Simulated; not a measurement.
**doublet [HNO2]+: levels of theory compared**

Aim: a comparison of 6 runs (UHF/STO-3G, UB3LYP/6-31G*, U-r2SCAN/def2-TZVP, U-r2SCAN0/def2-TZVP, UHSE06/def2-TZVP, UPBE/def2-TZVP) of doublet [HNO2]+. 

The calculation is run with an electronic-structure code.

55 further runs of the same task are left out: 55 set aside as unsound or not needed.

**What is known from experiment.**

Nitrous acid has planar trans and cis conformers, which need separate calculations. For the ideal gas at 0 K, a reference work gives formation enthalpies from the elements of $-17.37 \pm 0.32$ kcal/mol (trans) and $-16.85 \pm 0.32$ kcal/mol (cis) [1]. Another compilation gives $-78.66$ and $-76.57$ kJ/mol, respectively, for the gas [2]; these fit room temperature rather than 0 K, since the thermal shift makes the formation enthalpy more negative by roughly 6 kJ/mol. Both place trans lower, by $0.52$ kcal/mol [1] and $2.09$ kJ/mol [2]. Zero-point energy makes the 0 K formation enthalpies less negative than static reaction energies, by roughly 5 kcal/mol. The total dipole moment of the gas-phase cis conformer is compiled as $1.423$ D [4].

Infrared spectra were taken at 11 K in solid argon, on material sublimed from electron-irradiated ice and redeposited with the argon; both conformers were identified by comparison with literature band positions [3]. The trans lines include the O–H stretch at $3568.4$ cm$^{-1}$, the N=O stretch at $1688.1$ cm$^{-1}$ and, as the lower member of a close pair, the N–O–H bend at $1263.8$ cm$^{-1}$ [3]. For cis, the N=O stretch lies at $1632.8$ cm$^{-1}$ and the N–O stretch at $850.2$ cm$^{-1}$ [3]. These are anharmonic fundamentals of a molecule held in a matrix. A harmonic calculation should place the O–H stretch higher, by roughly 200 cm$^{-1}$, mostly through anharmonicity, with a smaller contribution from the lowering of this mode by argon.

Sources

[1] a printed reference work, on enthalpies of formation of small gas molecules
[2] a printed reference work, on thermochemical data and chemical exergy of inorganic compounds
[3] "VIZSLA -- Versatile Ice Zigzag Sublimation Setup for Laboratory Astrochemistry" (2021, arXiv:2107.00445)
[4] a printed reference work, on electric dipole moments of small molecules

The runs below aren't set against these values.

**1. The system as given**

[HNO2]+: 4 atoms, total charge +1, spin state doublet. SMILES of the parent species: `O=NO`. The coordinates come from a PBE0-D4/def2-TZVP relaxation. That shape belongs to the parent species and isn't relaxed for this state.

Bond lengths: O1–N2 1.162 Å, N2–O3 1.397 Å, O3–H4 0.967 Å. Angles: O1–N2–O3 111.2°, N2–O3–H4 102.9°.

**2. A single-point energy at UHF/STO-3G (run 1)**

Contents of in.yaml:

```yaml
crystal:
  periodic: [false, false, false]
  atoms:
    - {symbol: O, position_ang: [0.413650, 0.047230, 1.437260]}
    - {symbol: "N", position_ang: [0.320150, -0.419400, 0.377370]}
    - {symbol: O, position_ang: [-0.362650, 0.434660, -0.492650]}
    - {symbol: H, position_ang: [-0.371140, -0.062490, -1.321980]}
basis:
  gaussian: {orbitals: STO-3G}
total_charge: 1
magnetization: {spin_polarized: true, initial_magnetization: 1}
hamiltonian: {xc: hf}
accuracy: high
output: {orbitals: {seedname: orbitals}}
```

Launch:

```sh
$ dft run in.yaml --threads 1 --pin off --max-ram 3480MiB --events-out events.jsonl --progress --plain --runs-dir runs
```

The program printed:

```text
Warning: RAYON_NUM_THREADS=1 ignored (pool sized by the plan → 1); use --threads N
Functional definition: HF
  name "HF"
  exchange = exact_x
  correlation = 0
275 factors; integrals over basis functions are off by at most 4.4e-8 eV
mean field evaluation 1: about -5482.6735 eV, gradient 2.3e1 eV
mean field evaluation 2: about -5482.8033 eV, gradient 2.3e1 eV
mean field evaluation 4: about -5485.9080 eV, gradient 2.7e0 eV
mean field evaluation 8: about -5486.1934 eV, gradient 7.1e-1 eV
mean field evaluation 16: about -5486.2558 eV, gradient 1.8e-4 eV
mean field evaluation 32: about -5486.2529 eV, gradient 1.2e-1 eV
mean field evaluation 64: about -5481.7477 eV, gradient 1.8e1 eV
mean field evaluation 96: about -5482.7592 eV, gradient 1.5e1 eV
mean field evaluation 128: about -5486.1602 eV, gradient 2.0e0 eV
mean field -5486.25579249 eV, -201.6161816563 hartree, gradient 2.7e-8 eV, S^2 0.931116; 2 other end points of the search recorded, 0 dependent functions left out
reference -5486.25579249 eV, -201.6161816563 hartree; 12, 11 occupied and 4, 5 virtual orbitals, 275 factors
Total energy: -5486.25579249 eV, -201.6161816563 hartree
```

It took 0.2 s on 1 thread of Arm Neoverse V1, shared host.

**3. A single-point energy at UB3LYP/6-31G(d) (Cartesian functions) (run 2)**

Contents of molecule.yaml:

```yaml
crystal:
  periodic: [false, false, false]
  atoms:
    - {symbol: O, position_ang: [0.413650, 0.047230, 1.437260]}
    - {symbol: "N", position_ang: [0.320150, -0.419400, 0.377370]}
    - {symbol: O, position_ang: [-0.362650, 0.434660, -0.492650]}
    - {symbol: H, position_ang: [-0.371140, -0.062490, -1.321980]}
basis:
  gaussian:
    orbitals: "6-31G*"
output:
  orbitals: {seedname: orbitals}
accuracy: high
magnetization:
  spin_polarized: true
  initial_magnetization: 1
hamiltonian:
  xc: {name: B3LYP}
total_charge: 1
```

Launch:

```sh
$ dft run molecule.yaml --threads 1 --pin off --max-ram 3480MiB --events-out events.jsonl --progress --plain --runs-dir runs
```

The program printed:

```text
Warning: RAYON_NUM_THREADS=1 ignored (pool sized by the plan → 1); use --threads N
Functional definition: B3LYP
  name "B3LYP"
  parameter a0 = 0.2
  parameter ax = 0.72
  parameter ac = 0.81
  exchange = (1 - a0 - ax)*slater_x + ax*b88_x + a0*exact_x
  correlation = (1 - ac)*vwn_rpa_c + ac*lyp_c
920 factors; integrals over basis functions are off by at most 2.7e-9 eV
mean field evaluation 1: about -5579.8907 eV, gradient 4.4e1 eV
mean field evaluation 2: about -5561.4686 eV, gradient 8.3e1 eV
mean field evaluation 4: about -5585.6468 eV, gradient 1.2e1 eV
mean field evaluation 8: about -5586.1966 eV, gradient 4.0e-1 eV
mean field evaluation 16: about -5586.1982 eV, gradient 8.9e-4 eV
mean field -5586.19815444 eV, -205.2889957145 hartree, gradient 3.6e-8 eV, S^2 0.757210; 0 other end points of the search recorded, 0 dependent functions left out
reference -5586.19817428 eV, -205.2889964437 hartree; 12, 11 occupied and 35, 36 virtual orbitals, 920 factors
Total energy: -5586.19817428 eV, -205.2889964437 hartree
```

Wall time 3.9 s (1 thread of Arm Neoverse V1, shared host); peak memory 0.16 GiB.

Runs 3 to 5 aren't shown in full; the table further down has their settings and results.

**4. A single-point energy at UPBE/def2-TZVP (run 6)**

Contents of run.yaml:

```yaml
crystal:
  periodic: [false, false, false]
  atoms:
    - {symbol: O, position_ang: [0.413650, 0.047230, 1.437260]}
    - {symbol: N, position_ang: [0.320150, -0.419400, 0.377370]}
    - {symbol: O, position_ang: [-0.362650, 0.434660, -0.492650]}
    - {symbol: H, position_ang: [-0.371140, -0.062490, -1.321980]}
basis:
  gaussian: {orbitals: def2-TZVP}
total_charge: 1
magnetization: {spin_polarized: true, initial_magnetization: 1}
hamiltonian: {xc: pbe}
accuracy: high
output: {orbitals: {seedname: orbitals}}
```

Launch:

```sh
$ dft run run.yaml --threads 1 --pin off --max-ram 3480MiB --events-out events.jsonl --progress --plain --runs-dir runs
```

The program printed:

```text
Warning: RAYON_NUM_THREADS=1 ignored (pool sized by the plan → 1); use --threads N
Functional definition: PBE
  name "PBE"
  parameter kappa = 0.804
  parameter beta = 0.06672455060314922
  exchange = pbe_x(kappa = kappa, mu = beta*pi^2/3)
  correlation = pbe_c(beta = beta)
1704 factors; integrals over basis functions are off by at most 3.2e-9 eV
mean field evaluation 1: about -5575.6309 eV, gradient 5.2e1 eV
mean field evaluation 2: about -5525.5182 eV, gradient 1.2e2 eV
mean field evaluation 4: about -5580.2484 eV, gradient 3.2e1 eV
mean field evaluation 8: about -5583.7301 eV, gradient 2.7e-1 eV
mean field evaluation 16: about -5583.7305 eV, gradient 9.1e-5 eV
mean field -5583.73045281 eV, -205.1983093522 hartree, gradient 3.6e-8 eV, S^2 0.752974; 0 other end points of the search recorded, 0 dependent functions left out
reference -5583.73045475 eV, -205.1983094235 hartree; 12, 11 occupied and 87, 88 virtual orbitals, 1704 factors
Total energy: -5583.73045475 eV, -205.1983094235 hartree
```

Wall time 5.7 s (1 thread of Arm Neoverse V1, shared host); peak memory 0.24 GiB.

**5. The series**

| run | level | Cartesian functions | energy (Eh) | HOMO energy (eV) | LUMO energy (eV) | ⟨S²⟩ | wall time |
| --- | --- | --- | --- | --- | --- | --- | --- |
| 1 | UHF/STO-3G | no | -201.616182 | -22.10 | -6.44 | 0.931 | 0.2 s |
| 2 | UB3LYP/6-31G* (Cartesian functions) | yes | -205.288996 | -18.65 | -14.55 | 0.757 | 3.9 s |
| 3 | U-r2SCAN/def2-TZVP | no | -205.295424 | -17.56 | -15.16 | 0.757 | 11 s |
| 4 | U-r2SCAN0/def2-TZVP | no | -205.244079 | -19.37 | -13.87 | 0.765 | 14 s |
| 5 | UHSE06/def2-TZVP | no | -205.160635 | -18.55 | -14.53 | 0.759 | 8.1 s |
| 6 | UPBE/def2-TZVP | no | -205.198309 | -16.99 | -15.43 | 0.753 | 5.7 s |

**6. Outcome**

```
                                 quantity          value
                      run 6: total energy  -205.19831 Eh
run 6: HOMO energy (highest over α and β)      -16.99 eV
 run 6: LUMO energy (lowest over α and β)      -15.43 eV
                              run 6: ⟨S²⟩          0.753
```

What this shows: Totals of different functionals can't be ranked against each other. In run 1 the basis is minimal, so the values are rough. Spin contamination of the reference: run 1 ⟨S²⟩ = 0.93. All runs together took 43 s, the longest 14 s.
